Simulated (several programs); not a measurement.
## What each method gives for MgSe (Fm-3m)

Measured values to be reproduced:
- volume: 20.37 Å³ an atom (from the lattice constants; cubic cell edge; a printed reference work on rock salt and fluorite crystal structures)

A 2-atom cell of MgSe started from a crystallographic database, relaxed with r2SCAN in the unnamed code, was computed with several methods. Space group Fm-3m (No. 225), cubic; a = 5.473 Å in the conventional setting, 20.49 Å³ an atom. Around Mg lie 6 Se at 2.74 Å; around Se lie 6 Mg at 2.74 Å. Calculated for a static, non-magnetic cell.

```xyz
2
Lattice="0.0000 2.7363 2.7363 2.7363 0.0000 2.7363 2.7363 2.7363 0.0000" Properties=species:S:1:pos:R:3 pbc="T T T"
Mg    0.0000    0.0000    0.0000
Se    2.7363    2.7363    2.7363
```

Gaps and times are for a single point on this cell; volume and bulk modulus come from each method's own relaxation or energy curve at fixed shape. Times are rough, from shared hosts (Arm Neoverse N1; Arm Neoverse V1; Intel Xeon 6975P-C). Each method has its own mesh and cell size. A dagger marks a closed or tiny gap in a crystal that DFT finds insulating: a failure of the method or a wrong SCF state. The energy curve of PM7 (MOPAC) is jagged, so its SCF state, and with it the gap, is in doubt. A star marks a curve whose lowest point is an end point. PM6 (MOPAC), PM7 (MOPAC), GFN1-xTB (tblite), GFN2-xTB (tblite) treat a cluster of cells at its zone centre, which samples few k points: where these miss a band edge, the gap comes out too large for that reason alone. Gaps from k meshes are read at a limited set of points (mesh, symmetry points, PBE's band edges), so each method's own least gap may be somewhat smaller. xTB and the PM methods were fitted mostly to molecules, and can miss a solid's gap by electronvolts. Minimal bases can be far off for gaps. Times of the plane-wave ladder aren't listed, since it ran on unlike processors and cards. GLLB-SC's gap includes the derivative discontinuity. G0W0 is at finite bands, cutoff and mesh. d marks a direct gap, i an indirect one (no mark: not told apart), a dash a value that wasn't computed or didn't pass its checks.

```
                               method              kind  gap (eV)  own volume (Å³/atom)  bulk modulus (GPa)  atoms computed  processor time
                               PBEsol         semilocal         –                 20.24                   –               2               –
 light PBE (260 eV and a coarse mesh)  light plane-wave    1.80 i                     –                   –               2          0.81 s
                                  PBE         semilocal    1.80 i                 20.90                  61               2               –
                                  LDA         semilocal    1.64 i                 19.59                   –               2               –
                    GFN1-xTB (tblite)     tight binding     0.00†                 20.63                  58         cluster               –
                               r2SCAN         semilocal    2.48 i                 20.49                  66               2               –
                       PBE/SZV (CP2K)       small basis    0.23 i                22.67*                 51*               2               –
                          PM6 (MOPAC)    semi-empirical      2.55                     –                   –         cluster               –
                    GFN2-xTB (tblite)     tight binding     0.14†                     –                   –         cluster               –
               PBE/single zeta (GPAW)       small basis    1.98 i                     –                   –               2               –
                       GLLB-SC (GPAW)   model potential      3.94                     –                   –               2               –
                      PBE/DZVP (CP2K)       small basis    1.68 i                 21.53                  61               2               –
   G0W0@LDA (140 eV screening cutoff)         many-body      2.84                     –                   –               2               –
                          PM7 (MOPAC)    semi-empirical      2.57                     –                   –         cluster               –
                              PBE+SOC         semilocal    1.67 i                     –                   –               2               –
   G0W0@PBE (260 eV screening cutoff)         many-body      3.10                     –                   –               2               –
G0W0@r2SCAN (180 eV screening cutoff)         many-body      3.35                     –                   –               2               –
 G0W0@HSE06 (180 eV screening cutoff)         many-body      3.43                     –                   –               2               –
  G0W0@PBE0 (180 eV screening cutoff)         many-body      3.62                     –                   –               2               –
                                 PBE0            hybrid    3.35 i                     –                   –               2               –
                                HSE06            hybrid    2.66 i                 20.41                   –               2               –
                         Hartree-Fock    exact exchange    8.62 i                     –                   –               2               –
                             DDH-PBE0            hybrid    2.73 i                     –                   –               2               –
                              r2SCAN0            hybrid    3.79 i                     –                   –               2               –
                            HSE06+SOC            hybrid    2.50 i                     –                   –               2               –
```

Against HSE06 (2.66 eV) and with closed or daggered gaps left aside, the nearest gap at the points sampled is that of DDH-PBE0 (+0.07 eV) and the farthest that of Hartree-Fock (+5.96 eV). HSE06 is only a yardstick of convenience, and nearness to it can be luck.

Volumes against r2SCAN's: PBEsol -1.2 %, PBE +2.0 %, LDA -4.4 %, GFN1-xTB (tblite) +0.7 %, PBE/DZVP (CP2K) +5.1 %, HSE06 -0.4 %.

Comparison with experiment:
- Volume, measured 20.37 Å³ an atom: PBEsol -0.6 %, PBE +2.6 %, LDA -3.8 %, GFN1-xTB (tblite) +1.3 %, r2SCAN +0.6 %, PBE/DZVP (CP2K) +5.7 %, HSE06 +0.2 %.
The calculations are for a static lattice; samples hold vibrations, temperature and, in optical gaps, excitons. A measured value is shown where most reports agree with it, and only for the quantities listed.

Only the rows marked +SOC include spin-orbit coupling.
